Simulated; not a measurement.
# Pt: relaxation and set-up runs, part 2 of 4

The task: find the equilibrium structure of Pt, then run the references that a scan would need.

DFT PBE, scalar-relativistic, plane waves, PAW. Earlier steps stand in the parts before.

## 4. Relaxing cell and atoms

The COD entry's cell or inner coordinates are ideal or old and differ from later refinements, so a difference from it is no clean test against experiment.

Contents of input.yaml:

```yaml
crystal:
  lattice:
    - [0.0, 1.9836860042, 1.9836860042]
    - [1.9836860042, 0.0, 1.9836860042]
    - [1.9836860042, 1.9836860042, 0.0]
  atoms:
    - { symbol: Pt, position: [0.0, 0.0, 0.0] }
basis:
  ecutwfc: 420
kpoints:
  mp_grid: { grid: [18, 18, 18] }
hamiltonian:
  xc: pbe
  pseudopotentials: { kind: paw, paw: { folder: soft_1 } }
scf:
  occupations: { method: gaussian, width: 0.1 }
output:
  forces: true
  stress: true
  eigenvalues: true
relax:
  adjacent_minimum: "off"
  f_tol: 0.005
  max_steps: 80
  cell: { stress_tol: 0.05 }
```

The run is started by

```console
> dft run input.yaml --threads 1 --pin off --max-ram 3072MiB --backend cpu --events-out ev --progress --plain --runs-dir out
```

Output:

```text
Warning: RAYON_NUM_THREADS=1 ignored (pool sized by the plan → 1); use --threads N
Engine: dft, aarch64-unknown-linux-gnu
Pseudopotentials: kind: paw
Pseudopotential: Pt, paw, valence charge 18, recommended cutoff 420 eV (normal), <dir>
Functional definition: PBE
  parameter kappa = 0.804
  parameter beta = 0.06672455060314922
  exchange = pbe_x(kappa = kappa, mu = beta*pi^2/3)
  correlation = pbe_c(beta = beta)
Crystal: 1 atoms, lattice volume = 15.612 Å³
Basis set: ecut = 420 eV, 307 PW (Γ), exchange–correlation on 40×40×40 points (8 copies of the dense FFT grid, shifted against one another)
Bands: 13, of which v1, the nominal top of the filled ones, is band 9 counted from 1 (8 counted from 0)
Symmetry: 48 space group operations
Space group: Fm-3m (ITA 225), of the structure as read, at distance tolerance 2.5e-5 Å
k-points: 195 of 5832
Non-local potential: Pt, projectors of the file, l = 0: 3, l = 1: 2, l = 2: 2, l = 3: 1
PAW form: soft (Blöchl's): semilocal exchange-correlation on the pseudo side does not see the compensation charge
PAW one-centre angular grid: Pt, 590 points (default); XC on 64 Gauss nodes
Initial density: superposition of atomic densities (chi_scale 0.1, normalization cell)
Initial wavefunctions: pseudopotential atomic-orbital guess
Functional: x = pbe(κ = 0.804, μ = 0.2195149727645171), c = pbe(β = 0.06672455060314922)
SCF iter   1: F=—  HF=-12525.052007 eV  |F-HF|=—  |Δ(HF+E_count)|=         —  Δρ=8.50e-2  dr2=1.10e0  ethr=3.10e-3  ⟨swp⟩=5.0  Hψ=12968  notcnv=0
preconditioner: auto → none  [metal: Δε(μ)=0.006 eV  Ē_g=13.539 eV  σ=0.100 eV  W_gap=0.03  n_scr=8 (ndim 8)  ℏωp=29.7 eV  f_vac=0.000  D(μ)=2.09/eV (n_scr^D=26)  sad-step TF]
SCF iter   2: F=—  HF=-12524.766680 eV  |F-HF|=—  |Δ(HF+E_count)|=   2.85e-1  Δρ=3.93e-2  dr2=2.20e-1  ethr=3.10e-3  ⟨swp⟩=2.0  Hψ=4828  notcnv=0  defer=7
SCF iter   3: F=—  HF=-12524.708273 eV  |F-HF|=—  |Δ(HF+E_count)|=   5.84e-2  Δρ=4.90e-3  dr2=1.35e-3  ethr=1.22e-3  ⟨swp⟩=2.1  Hψ=4145  notcnv=0  defer=6
SCF iter   4: F=—  HF=-12524.709353 eV  |F-HF|=—  |Δ(HF+E_count)|=   1.08e-3  Δρ=2.56e-4  dr2=8.59e-6  ethr=7.53e-6  ⟨swp⟩=2.3  Hψ=4487  notcnv=0  defer=4
SCF iter   5: F=—  HF=-12524.709355 eV  |F-HF|=—  |Δ(HF+E_count)|=   1.38e-6  Δρ=9.62e-5  dr2=1.30e-6  ethr=4.77e-8  ⟨swp⟩=2.3  Hψ=4179  notcnv=0  defer=4
SCF iter   6: F=-12524.709354 eV  HF=-12524.709354 eV  |F-HF|=2.53e-8  |Δ(HF+E_count)|=   4.13e-7  Δρ=1.53e-5  dr2=3.12e-8  ethr=5.56e-10  ⟨swp⟩=3.0  Hψ=9709  notcnv=0
SCF 1 converged in 6 iterations: F = -12524.709354 eV  dr2 = 3.12e-8
relax step   1: F+E_penalty+E_count = -12524.70935424 eV  Δ(F+E_penalty+E_count) = +0.000e0 eV  max|allowed force component| = 0.000e0 eV/Å  Δτ_max = 0.0000 Å  P = +0.478 GPa  Ω = 15.612 Å³  (6 SCF iters, dr2 threshold 1.00e-7 eV, accepted)
Crystal: 1 atoms, lattice volume = 15.697 Å³
Basis set: ecut = 420 eV, 331 PW (Γ), exchange–correlation on 40×40×40 points (8 copies of the dense FFT grid, shifted against one another)
Initial density: handed on by an earlier stage of this run
Initial wavefunctions: those handed on with the density
iter 1 solved again at ethr=6.76e-8 eV; its pass at ethr=3.10e-3 eV (dr2=1.22e-5 eV) is discarded
SCF iter   1: F=—  HF=-12524.709213 eV  |F-HF|=—  |Δ(HF+E_count)|=         —  Δρ=3.97e-4  dr2=1.82e-5  ethr=6.76e-8  ⟨swp⟩=2.0  Hψ=16122  notcnv=0
preconditioner: auto → none  [metal: Δε(μ)=0.003 eV  Ē_g=13.768 eV  σ=0.100 eV  W_gap=0.02  n_scr=8 (ndim 8)  ℏωp=29.6 eV  f_vac=0.000  D(μ)=2.26/eV (n_scr^D=26)]
SCF iter   2: F=—  HF=-12524.709210 eV  |F-HF|=—  |Δ(HF+E_count)|=   3.28e-6  Δρ=1.86e-4  dr2=1.92e-6  ethr=6.76e-8  ⟨swp⟩=2.0  Hψ=3527  notcnv=0
SCF iter   3: F=—  HF=-12524.709210 eV  |F-HF|=—  |Δ(HF+E_count)|=   4.98e-9  Δρ=7.50e-5  dr2=3.39e-7  ethr=1.07e-8  ⟨swp⟩=2.4  Hψ=4407  notcnv=0
SCF iter   4: F=-12524.709210 eV  HF=-12524.709210 eV  |F-HF|=6.38e-10  |Δ(HF+E_count)|=   8.07e-8  Δρ=4.82e-6  dr2=8.86e-10  ethr=5.56e-10  ⟨swp⟩=4.0  Hψ=7558  notcnv=0
SCF 2 converged in 4 iterations: F = -12524.709210 eV  dr2 = 8.86e-10
relax step   2: F+E_penalty+E_count = -12524.70920958 eV  Δ(F+E_penalty+E_count) = +1.447e-4 eV  max|allowed force component| = 0.000e0 eV/Å  Δτ_max = 0.0000 Å  P = -0.865 GPa  Ω = 15.697 Å³  energy of the carried Pulay correction = -3.967e-5 eV  (4 SCF iters, dr2 threshold 1.00e-7 eV, rejected (line search))
Crystal: 1 atoms, lattice volume = 15.642 Å³
iter 1 solved again at ethr=2.85e-8 eV; its pass at ethr=3.10e-3 eV (dr2=5.13e-6 eV) is discarded
SCF iter   1: F=—  HF=-12524.709385 eV  |F-HF|=—  |Δ(HF+E_count)|=         —  Δρ=2.52e-4  dr2=7.15e-6  ethr=2.85e-8  ⟨swp⟩=2.0  Hψ=16127  notcnv=0
preconditioner: auto → none  [metal: Δε(μ)=0.003 eV  Ē_g=13.804 eV  σ=0.100 eV  W_gap=0.02  n_scr=8 (ndim 8)  ℏωp=29.7 eV  f_vac=0.000  D(μ)=2.25/eV (n_scr^D=26)]
SCF iter   2: F=—  HF=-12524.709386 eV  |F-HF|=—  |Δ(HF+E_count)|=   1.33e-7  Δρ=1.18e-4  dr2=7.71e-7  ethr=2.85e-8  ⟨swp⟩=2.0  Hψ=3492  notcnv=0
SCF iter   3: F=—  HF=-12524.709385 eV  |F-HF|=—  |Δ(HF+E_count)|=   7.89e-7  Δρ=4.68e-5  dr2=1.35e-7  ethr=4.28e-9  ⟨swp⟩=2.3  Hψ=4394  notcnv=0
SCF iter   4: F=—  HF=-12524.709385 eV  |F-HF|=—  |Δ(HF+E_count)|=   2.84e-8  Δρ=2.97e-6  dr2=3.52e-10  ethr=7.52e-10  ⟨swp⟩=1.6  Hψ=3121  notcnv=0
SCF iter   5: F=-12524.709385 eV  HF=-12524.709385 eV  |F-HF|=0.00e0  |Δ(HF+E_count)|=  4.53e-10  Δρ=3.55e-7  dr2=5.65e-12  ethr=1.00e-12  ⟨swp⟩=4.0  Hψ=11686  notcnv=0
SCF 3 converged in 5 iterations: F = -12524.709385 eV  dr2 = 5.65e-12
relax step   3: F+E_penalty+E_count = -12524.70938481 eV  Δ(F+E_penalty+E_count) = -3.057e-5 eV  max|allowed force component| = 0.000e0 eV/Å  Δτ_max = 0.0000 Å  P = -0.003 GPa  Ω = 15.642 Å³  energy of the carried Pulay correction = -1.409e-5 eV  (5 SCF iters, accepted)
Initial wavefunctions: pseudopotential atomic-orbital guess (no wavefunctions were taken with the density)
iter 1 solved again at ethr=1.06e-7 eV; its pass at ethr=3.10e-3 eV (dr2=1.90e-5 eV) is discarded
SCF iter   1: F=—  HF=-12524.709345 eV  |F-HF|=—  |Δ(HF+E_count)|=         —  Δρ=3.60e-4  dr2=4.17e-7  ethr=1.06e-7  ⟨swp⟩=3.0  Hψ=19604  notcnv=0
preconditioner: auto → none  [metal: Δε(μ)=0.003 eV  Ē_g=13.805 eV  σ=0.100 eV  W_gap=0.02  n_scr=8 (ndim 8)  ℏωp=29.7 eV  f_vac=0.000  D(μ)=2.25/eV (n_scr^D=26)]
SCF iter   2: F=—  HF=-12524.709386 eV  |F-HF|=—  |Δ(HF+E_count)|=   4.07e-5  Δρ=1.80e-4  dr2=1.04e-7  ethr=2.32e-9  ⟨swp⟩=1.3  Hψ=2685  notcnv=0
SCF iter   3: F=—  HF=-12524.709398 eV  |F-HF|=—  |Δ(HF+E_count)|=   1.29e-5  Δρ=1.02e-6  dr2=1.66e-10  ethr=5.79e-10  ⟨swp⟩=1.0  Hψ=2535  notcnv=0
SCF iter   4: F=-12524.709398 eV  HF=-12524.709398 eV  |F-HF|=1.27e-11  |Δ(HF+E_count)|=  1.24e-10  Δρ=2.52e-7  dr2=8.59e-12  ethr=1.00e-12  ⟨swp⟩=5.6  Hψ=10013  notcnv=0
SCF 4 converged in 4 iterations: F = -12524.709398 eV  dr2 = 8.59e-12
relax step   4: F+E_penalty+E_count = -12524.70939846 eV  Δ(F+E_penalty+E_count) = -1.365e-5 eV  max|allowed force component| = 0.000e0 eV/Å  Δτ_max = 0.0000 Å  P = -0.005 GPa  Ω = 15.642 Å³  stress off target by 4.56e-3 GPa  SCF on the basis re-selected at this cell (its energy is not comparable with the rows above)  (4 SCF iters)
basis re-selected at this cell: Δ(F+E_penalty+E_count) = -1.365e-5 eV, ΔP = -0.001 GPa vs the last step (what re-selecting the basis moved, of the pressure what is left beyond the Pulay correction that the steps carried, after the strain that the cell walked since its last selection, with what the two solves' SCF thresholds leave and, on support functions, any second-order correction that the steps lacked; it is no measure of the basis error at this ecutwfc). This SCF's stress stands 4.56e-3 GPa from its target on what of the cell is left free (relax.cell.stress_tol is 5.00e-2 GPa) and its largest allowed force component is 0.00e0 eV/Å (relax.f_tol is 5.00e-3 eV/Å): within both
SCF converged after 4 iterations
Free energy (F): -12524.709398 eV
Harris-Foulkes:  -12524.709398 eV  (|F-HF|=1.27e-11)
Internal energy: -12524.698146 eV  (E = F + TS)
E sigma→0 (E₀):  -12524.703772 eV
Entropy (-TS):   -0.011253 eV (-11.253 meV/atom)
Fermi energy:    22.288216 eV
--- Per-component energies (eV) ---
  E_band       = -145.477595
  E_kinetic    = 596.118486
  E_local      = -1472.307696  (includes V_loc(G=0)·N_el)
  E_nonlocal   = 203.689913
  E_hartree    = 557.649503
  E_xc         = -232.079938
  E_vxc        = -271.053259  (∫ρ·V_xc dr)
  E_paw        = -9483.690775  (= ΣΔE_a)
  E_vpaw       = -317.225348  (= ΣTr[D̂ρ^β])
  E_aug_tail   = 0.001169  (compensation charges beyond the density's cutoff)
  E_ewald      = -2694.078808
  E_smearing   = -0.011253  (= −TS)
  E_closure    = 0.000000  (closes the sum)
  Σ components = -12524.709398   (vs F -12524.709398, Δ=0.00e0)
--- Forces (eV/Å), atoms counted from 1 ---
  atom   1  Pt     0.00000000     0.00000000     0.00000000
  max |Σ_I F_I| component: 2.47e-32 eV/Å
--- Stress (GPa, compression-positive) ---
       -0.004557      -0.000000      -0.000000
       -0.000000      -0.004557      -0.000000
       -0.000000      -0.000000      -0.004557
  P = ⅓ Tr σ = -0.0046 GPa (-0.046 kbar)
--- Band table (eV; the first three rows and the last of 195) ---
  k-point 0: bands = ["-76.1617", "-30.1039", "-30.1039", "-30.1039", "12.4519", "18.7036", "18.7036", "18.7036", "20.7386", "20.7386", "37.0073", "41.7407", "41.7407"]
  k-point 1: bands = ["-76.1609", "-30.1166", "-30.1058", "-30.1058", "12.5725", "18.6514", "18.7511", "18.7511", "20.7127", "20.7127", "37.1879", "41.0751", "41.9180"]
  k-point 2: bands = ["-76.1585", "-30.1532", "-30.1110", "-30.1110", "12.9237", "18.5172", "18.8755", "18.8755", "20.6576", "20.6576", "37.6757", "39.6799", "42.4319"]
  k-point 194: bands = ["-76.1250", "-30.3992", "-30.3583", "-30.2631", "16.8763", "17.5778", "18.4282", "20.4817", "22.7467", "29.1821", "29.6807", "31.0408", "34.0158"]
--- Relaxed structure (3 steps of the walk, 2 accepted, 1 SCFs on fresh bases) ---
  F+E_penalty+E_count = -12524.70939846 eV   max|allowed force component| = 0.000e0 eV/Å   (the final SCF, on the basis selected at the relaxed cell)
  cell:  # Å, volume = 15.6419 Å³
    - [2.038148813158236e-34, 1.984964748049891, 1.984964748049891]
    - [1.984964748049891, -5.09537203289559e-35, 1.984964748049891]
    - [1.984964748049891, 1.984964748049891, -7.643058049343386e-35]
  atoms:
    - { symbol: Pt, position: [0.0, 0.0, 0.0] }
```

Run time: 10 s. Hardware: 1 thread of Arm Neoverse V1, shared host; peak memory 0.31 GiB.

Step by step:

```
step  E - E(step 1) (eV/cell)  largest force component (eV/Å)  pressure (GPa)  volume (Å³)
   1                   0.0000                          0.0000            0.48        15.61
   2                   0.0001                          0.0000           -0.86        15.70
   3                   0.0000                          0.0000            0.00        15.64
   4                   0.0000                          0.0000            0.00        15.64
```

Step 1 is the start. Step 4 repeats the geometry before it on a plane-wave basis chosen anew for that cell, so its energy need not be comparable with the rows above. Step 2 was tried and not accepted.

Lengths and angles in the start's conventional setting:

|  | before | after | change |
| --- | --- | --- | --- |
| a (Å) | 3.967 | 3.970 | +0.1 % |
| b (Å) | 3.967 | 3.970 | +0.1 % |
| c (Å) | 3.967 | 3.970 | +0.1 % |
| volume (Å³/atom) | 15.61 | 15.64 | +0.2 % |
| shortest distance (Å) | 2.805 | 2.807 | +0.1 % |
| space group (0.01 Å) | Fm-3m | Fm-3m | same |

Forces and stress were held to the start's 48 operations: a distortion of lower symmetry was not tested.

## 5. The same system, input altered

input.yaml, as its differences from that of step 4:

```diff
@@ -16,6 +16,7 @@
   occupations: { method: gaussian, width: 0.1 }
+  max_iter: 60
 output:
   forces: true
+  eigenvalues: true
   stress: true
-  eigenvalues: true
 relax:
@@ -25 +26,2 @@
   cell: { stress_tol: 0.05 }
+total_charge: 6
```

The run is started by

```console
> dft run input.yaml --threads 1 --pin off --max-ram 3072MiB --backend cpu --events-out ev --progress --plain --runs-dir out
```

Output, shortened:

```text
Warning: RAYON_NUM_THREADS=1 ignored (pool sized by the plan → 1); use --threads N
[...]
Pseudopotentials: kind: paw
Pseudopotential: Pt, paw, valence charge 18, recommended cutoff 420 eV (normal), <dir>
Functional definition: PBE
[...]
Crystal: 1 atoms, lattice volume = 15.612 Å³
Basis set: ecut = 420 eV, 307 PW (Γ), exchange–correlation on 40×40×40 points (8 copies of the dense FFT grid, shifted against one another)
[...]
--- Relaxed structure (5 steps of the walk, 5 accepted, 1 SCFs on fresh bases) ---
  F+E_penalty+E_count = -12653.14743085 eV   max|allowed force component| = 0.000e0 eV/Å   (the final SCF, on the basis selected at the relaxed cell)
  cell:  # Å, volume = 14.3856 Å³
    - [-2.5857520282169856e-34, 1.9303354491260771, 1.9303354491260771]
    - [1.9303354491260771, -8.662132455922504e-34, 1.9303354491260771]
    - [1.9303354491260771, 1.9303354491260771, 1.363161297277097e-34]
  atoms:
    - { symbol: Pt, position: [0.0, 0.0, 0.0] }
```

Run time: 16 s. Hardware: 1 thread of Arm Neoverse V1, shared host; peak memory 0.3 GiB.

## 6. A look at that input

The run converged and reported no error. That alone doesn't make the input a sound one.

In the input, total_charge is 6. The net charge is not the one intended, so the run treats another number of electrons.

To undo it: delete total_charge (the default then holds).

```csv
run,ending,energy change,pressure (GPa),gap (eV),force (eV/Å),cycles,time
step 4,converged,-,0.0,0.00,0.00,-,10 s
altered,converged,not comparable,0.0,0.00,0.00,-,16 s
```

After a change of charge the difference of the totals has no physical meaning; the final volume goes from 15.64 to 14.39 Å³. A charged periodic cell is neutralised by a uniform background, so its energy and pressure also depend on the cell's size. Cost: 16 s against 10 s.

(Continued in part 3 of 4.)
